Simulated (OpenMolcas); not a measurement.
# Br2 (bromine): a chain of runs

We compute a single-point energy (singlet Br2, HF/ANO-S-MB), then the energy (singlet Br2, CASSCF(10,6)/ANO-S-VTZP), then a single-point energy (singlet Br2, CASPT2(10,6)/ANO-S-VTZP), then the energy (doublet [Br2]+, CASPT2(9,6)/ANO-S-VTZP) of Br2. 

The results are computed with OpenMolcas 26.06.

**What is known from experiment.**

Measured properties of the free Br₂ molecule

All values concern gaseous Br₂, and all except those from [15] are compiled in reference works. The equilibrium bond length of the ground state, from molecular spectroscopy, is 228.10 pm [2]. The rotational constants are Bₑ = 0.082107 cm⁻¹ and B₀ = 0.081948 cm⁻¹ [6]. For ⁷⁹Br₂ the harmonic wavenumber ωₑ is 325.321 cm⁻¹ from molecular spectroscopy [2] and 325.26 ± 0.1 cm⁻¹ from resonance Raman scattering of the gas [7]. Another compiled harmonic value is 323.2 cm⁻¹ [8]. The isotopologue matters at this level, since ωₑ of ⁷⁹Br⁸¹Br lies about 2 cm⁻¹ below that of ⁷⁹Br₂.

The spectroscopic dissociation energy D₀ is 1.9707 eV [2]. Spin-orbit coupling stabilises the separated atoms more than the molecule and lowers this energy by roughly 0.3 eV, which is decisive for a calculation that omits it; zero-point motion takes off a further 0.02 eV. At 298 K the bond dissociation energy is given as 46.1 kcal/mol [1] and 193 kJ/mol [3], which agree after conversion.

The formation enthalpy of the gas is 30.91 kJ/mol at 298 K, relative to liquid bromine [4], and 10.922 ± 0.03 kcal/mol at 0 K [5], where the stable element is solid. Both therefore include the cohesion of a condensed phase.

The first ionisation potential is 10.52 eV [12], and the average dipole polarizability is 7.02 × 10⁻²⁴ cm³ [11].

Two Rydberg states were reached from the ground state by (2+1) REMPI in a supersonic jet in helium, at a rotational temperature of about 25 K. The v = 1 level of [²Π₁/₂]c 5d; 0g⁺ was excited at a two-photon energy of about 81405 cm⁻¹ [15]. For the v = 2 level of [²Π₃/₂]c 6d; 0g⁺ the one-photon energy was 40666.5 cm⁻¹ [15], and the transition takes two such photons. These are energies of single vibronic levels, not vertical excitation energies.

Two other bond lengths are 2.284 Å [10] and an average length of 2.286 Å [9]; the equilibrium length above is the one to compare with a calculated energy minimum.

The electron affinity is less certain. It is given as 2.6 eV [14] and 2.53 eV [13], the latter an older value that later measurements place slightly lower.

An absorption maximum of 483 nm is given for ⁷⁹Br₂ [7]. It belongs to the ³Π(0u⁺) component and is not the maximum of the visible band as a whole, which lies near 415 nm.

Sources

[1] a printed reference work, on bond dissociation energies of gaseous molecules
[2] a printed reference work, on vibration-rotation spectra and constants of diatomic molecules
[3] a printed reference work, on chemical bond energies of small molecules
[4] a printed reference work, on standard thermodynamic data and third law
[5] a printed reference work, on enthalpies of formation of small gas molecules
[6] a printed reference work, on rotational constants and moments of inertia of molecules
[7] a printed reference work, on resonance Raman spectroscopy of diatomic species
[8] a printed reference work, on vibrational spectra and constants of diatomic molecules
[9] a printed reference work, on bond lengths and bond energies of small molecules
[10] a printed reference work, on preparation and properties of halogen fluorides
[11] a printed reference work, on average electric dipole polarizabilities of molecules
[12] a printed reference work, on ionic radii, ionisation potentials and electron affinities
[13] a printed reference work, on electron affinities and ionization energies of molecules
[14] a printed reference work, on molecular dipole moments, polarizabilities and electron affinities
[15] "Predissociation Dynamics of Br2 in the [2Π1/2]c5d; 0g+ and [2Π3/2]c6d; 0g+ Rydberg States by Velocity Map Imaging Study" (2022, doi:10.1021/acsomega.2c02921)

The runs below aren't set against these values.

## (1) Starting point

Br2: 2 atoms, total charge 0, spin state singlet. As SMILES, `BrBr`. Geometry: relaxed at PBE0-D4/def2-TZVP.

Bond lengths: Br1–Br2 2.281 Å.

## (2) The energy at HF/ANO-S-MB (run 1)

Contents of step1.input:

```
&GATEWAY
Coord
2
angstrom
Br       0.972980      -0.325390       0.498520
Br      -0.972980       0.325390      -0.498520
Basis
ANO-S-MB
Group
NoSym
&SEWARD
&SCF
PrOrbitals
1 1
```

Started as:

```
$ export MOLCAS_MEM=1860
$ pymolcas step1.input > step1.log
```

Output (excerpt; [...] marks lines left out):

```text
--- Start Module: gateway ---
[...]
--- Stop Module: gateway /rc=_RC_ALL_IS_WELL_ ---
--- Start Module: seward ---
[...]
      Basis functions           36
--- Stop Module: seward /rc=_RC_ALL_IS_WELL_ ---
[...]
--- Start Module: scf ---
[...]
       Convergence after   6 Iterations
[...]
::    Total SCF energy                              -5144.8273311855
[...]
      Total spin, S                                     0.0000000000
[...]
      Total electronic charge=   70.000000
      Total            charge=   -0.000000
[...]
      Dipole Moment (debye):
      Origin of the operator (angstrom)=    0.0000   -0.0000    0.0000
                   X= -1.6928E-13               Y=  2.2616E-14               Z= -5.9392E-14           Total=  1.8082E-13
      Quadrupole Moment (debye*angstrom):
[...]
--- Stop Module: scf /rc=_RC_ALL_IS_WELL_ ---
[...]
```

Wall time 3.3 s (1 thread of Arm Neoverse V1, shared host); peak memory 0.37 GiB.

## (3) A single-point energy at CASSCF(10,6)/ANO-S-VTZP (RICD fitting) (run 2)

Contents of step2.input:

```
>>> EXPORT MOLCAS_PRINT=2

&GATEWAY
  COORD
  2
  angstrom
  Br       0.972980      -0.325390       0.498520
  Br      -0.972980       0.325390      -0.498520
  BASIS=ANO-S-MB
  GROUP=NoSym

&SEWARD

&RASSCF
  FILEORB=$CurrDir/step1.ScfOrb
  SPIN=1
  NACTEL=10 0 0
  INACTIVE=30
  RAS2=6
  ORBLISTING=Nothing
>>> COPY $Project.RunFile RUNFIL1
>>> COPY $Project.RasOrb INPORB

&GATEWAY
  COORD
  2
  angstrom
  Br       0.972980      -0.325390       0.498520
  Br      -0.972980       0.325390      -0.498520
  BASIS=ANO-S-VTZP
  GROUP=NoSym
  RICD

&SEWARD
>>> COPY $Project.RunFile RUNFIL2

&EXPBAS

&RASSCF
  FILEORB=$Project.ExpOrb
  SPIN=1
  NACTEL=10 0 0
  INACTIVE=30
  RAS2=6
  ORBLISTING=Nothing
  ORBAPPEAR=Compact
```

Started as:

```
$ export MOLCAS_MEM=1860
$ pymolcas step2.input > step2.log
```

Output (excerpt; [...] marks lines left out):

```text
--- Start Module: gateway ---
[...]
--- Stop Module: gateway /rc=_RC_ALL_IS_WELL_ ---
[...]
      Basis functions           36
[...]
      Number of active orbitals                  6
[...]
      Spin quantum number                      0.0
[...]
      Active orbitals                            6
[...]
      Number of CSFs                            21
[...]
      Number of root(s) required                 1
[...]
      Convergence after  7 iterations
[...]
      printout of CI-coefficients larger than  0.05 for root  1
      energy=   -5144.849545
      conf/sym  111111     Coeff  Weight
             1  222220  -0.98173 0.96379
            21  022222   0.18164 0.03299
      Natural orbitals and occupation numbers for root  1
      sym 1:   1.934015   1.999799   1.999799   1.996982   1.996982   0.072424
      ************************************************************************************************************************
      *                                                    Final results                                                     *
[...]
::    RASSCF root number  1 Total energy:  -5144.84954467
[...]
      Basis functions           72
[...]
--- Start Module: expbas ---
[...]
--- Stop Module: expbas /rc=_RC_ALL_IS_WELL_ ---
--- Start Module: rasscf ---
[...]
      Convergence after 12 iterations
[...]
      Natural orbitals and occupation numbers for root  1
      sym 1:   1.947234   1.999572   1.999572   1.997829   1.997829   0.057964
      ************************************************************************************************************************
      *                                                    Final results                                                     *
[...]
::    RASSCF root number  1 Total energy:  -5144.90475477
[...]
      Total electronic charge=   70.000000
      Total            charge=   -0.000000
[...]
      Dipole Moment (debye):
      Origin of the operator (angstrom)=    0.0000   -0.0000    0.0000
                   X=  1.6491E-07               Y= -5.7500E-08               Z=  3.2581E-08           Total=  1.7766E-07
      Quadrupole Moment (debye*angstrom):
[...]
--- Stop Module: rasscf /rc=_RC_ALL_IS_WELL_ ---
[...]
```

Run time: 8.7 s. Hardware: 1 thread of Arm Neoverse V1, shared host; peak memory 0.37 GiB.

Run 3 isn't shown in full; the table further down has it.

## (4) The doublet cation: a single-point energy at CASPT2(9,6)/ANO-S-VTZP (RICD fitting, ipea shift 0.25 Eh, pt2 variant SS) (run 4)

Contents of step4.inp:

```
* Br2 CASPT2

&GATEWAY
  Coord
  2
  angstrom
  Br       0.972980      -0.325390       0.498520
  Br      -0.972980       0.325390      -0.498520
  Basis = ANO-S-VTZP
  Group = NoSym
  RICD

&SEWARD

&RASSCF
  FileOrb = $CurrDir/step2.RasOrb
  Spin = 2
  Nactel = 9 0 0
  Inactive = 30
  Ras2 = 6
  OrbListing = Nothing
  OrbAppear = Compact

&CASPT2
  Imaginary = 0.2
```

Started as:

```
$ export MOLCAS_MEM=1860
$ pymolcas step4.inp > step4.log
```

Output (excerpt; [...] marks lines left out):

```text
--- Start Module: gateway ---
[...]
--- Stop Module: gateway /rc=_RC_ALL_IS_WELL_ ---
[...]
      Basis functions           72
[...]
--- Start Module: rasscf ---
[...]
      Number of active orbitals                  6
[...]
      Spin quantum number                      0.5
[...]
      Active orbitals                            6
[...]
      Number of CSFs                            70
[...]
      Number of root(s) required                 1
[...]
      Convergence after 56 iterations
[...]
      printout of CI-coefficients larger than  0.05 for root  1
      energy=   -5144.545660
      conf/sym  111111     Coeff  Weight
             2  222u20   0.97059 0.94204
            42  u2d22u  -0.12938 0.01674
            53  022u22   0.12082 0.01460
            57  u2u22d   0.15228 0.02319
      Natural orbitals and occupation numbers for root  1
      sym 1:   1.930557   1.996600   1.958035   1.040518   1.998803   0.075488
      ************************************************************************************************************************
      *                                                    Final results                                                     *
[...]
::    RASSCF root number  1 Total energy:  -5144.54565969
[...]
      Total electronic charge=   69.000000
      Total            charge=    1.000000
[...]
      Dipole Moment (debye):
      Origin of the operator (angstrom)=    0.0000   -0.0000    0.0000
                   X= -1.7757E-06               Y= -2.3476E-06               Z=  1.1244E-06           Total=  3.1510E-06
      Center of Charge (angstrom)
[...]
--- Stop Module: rasscf /rc=_RC_ALL_IS_WELL_ ---
[...]
--- Start Module: caspt2 ---
[...]
      E2 (Variational):          -0.2208423186
      Total energy:           -5144.7665020102
[...]
      Reference weight:           0.91526
[...]
::    CASPT2 Root  1     Total energy:  -5144.76650201
[...]
--- Stop Module: caspt2 /rc=_RC_ALL_IS_WELL_ ---
[...]
```

It took 14 s on 1 thread of Arm Neoverse V1, shared host; peak memory 0.14 GiB.

## (5) All runs side by side

| run | level | integral approximation | active rule | partner | energy (Eh) | dipole moment (D) of the reference | wall time |
| --- | --- | --- | --- | --- | --- | --- | --- |
| 1 | HF/ANO-S-MB | none | – | base | -5144.827331 | 0.00 | 3.3 s |
| 2 | CASSCF(10,6)/ANO-S-VTZP (RICD fitting) | RICD | frontier window | base | -5144.904755 | 0.00 | 8.7 s |
| 3 | CASPT2(10,6)/ANO-S-VTZP (RICD fitting, ipea shift 0.25 Eh, pt2 variant SS) | RICD | frontier window | base | -5145.144375 | 0.00 | 5.4 s |
| 4 | CASPT2(9,6)/ANO-S-VTZP (RICD fitting, ipea shift 0.25 Eh, pt2 variant SS) | RICD | frontier window | cation | – | – | 14 s |

## (6) Summary of results

| quantity | value |
| --- | --- |
| run 3, CASPT2(10,6)/ANO-S-VTZP: total energy | -5145.14438 Eh |
| run 3, CASPT2(10,6)/ANO-S-VTZP: dipole moment (CASSCF density) | 0.00 D |

In run 1 the basis is minimal, so the values are rough. All runs together took 31 s, the longest 14 s. 1 of the 4 runs ended normally but are set aside, since settings or state are in doubt.
